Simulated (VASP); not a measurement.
# InAs: single point with revPBE

**The experiment to reproduce.**

A printed reference work, data compilation reports, for a bulk crystal of InAs at 4.2 K: band gap 0.418 eV (direct).

The system is InAs.

```
In As
1.0
     0.00000    3.11797    3.11797
     3.11797    0.00000    3.11797
     3.11797    3.11797    0.00000
In As
1 1
Cartesian
  0.0000 0.0000 0.0000
  4.6770 4.6770 4.6770
```

```yaml
Program: VASP 6.6.1
Task: single point
Functional: revPBE
Potentials_or_basis: VASP PAW PBE potentials, release 64 (In_d, As)
Cutoff: 520 eV
k_mesh: 8 × 8 × 8
Occupations: fermi-dirac, width 0.05 eV
Spin: no spin polarisation
```

```
Pressure               : 0.0 GPa
Band gap on the k mesh : none (metal or under the smearing width)
```

Levels at points of the mesh, in eV from the Fermi level:
```tsv
k point	band 5	band 6	band 7	band 8	band 9	band 10	band 11	band 12	band 13	band 14
(0.00, 0.00, 0.00)	-14.22	-11.33	-0.63	-0.06	-0.06	-0.06	3.84	3.84	3.84	7.31
(0.50, 0.00, 0.00)	-14.21	-10.13	-5.35	-0.91	-0.91	0.78	4.60	4.60	6.77	8.66
(0.50, 0.50, 0.00)	-14.20	-9.69	-5.49	-2.07	-2.07	1.72	2.04	8.63	8.63	8.67
```

It took 91 s on 1 thread of AMD EPYC 7R13, on a shared host, peak memory 0.18 GiB.

Measured gap of InAs: 0.418 eV (direct; 4.2 K; a printed reference work, data compilation). This calculation gives 0.00 eV (-0.42 eV). Spin-orbit coupling on As, In is left out. The value is that of revPBE on a finite k mesh, which can miss the band edges, without temperature or zero-point motion. Semilocal functionals fall short of measured gaps as a rule.

Caveat: the PAW data sets were made with another functional, which shifts forces and pressure a little; this crystal is a semiconductor, whose small gap the functional closes, so the metal is an error of the method.
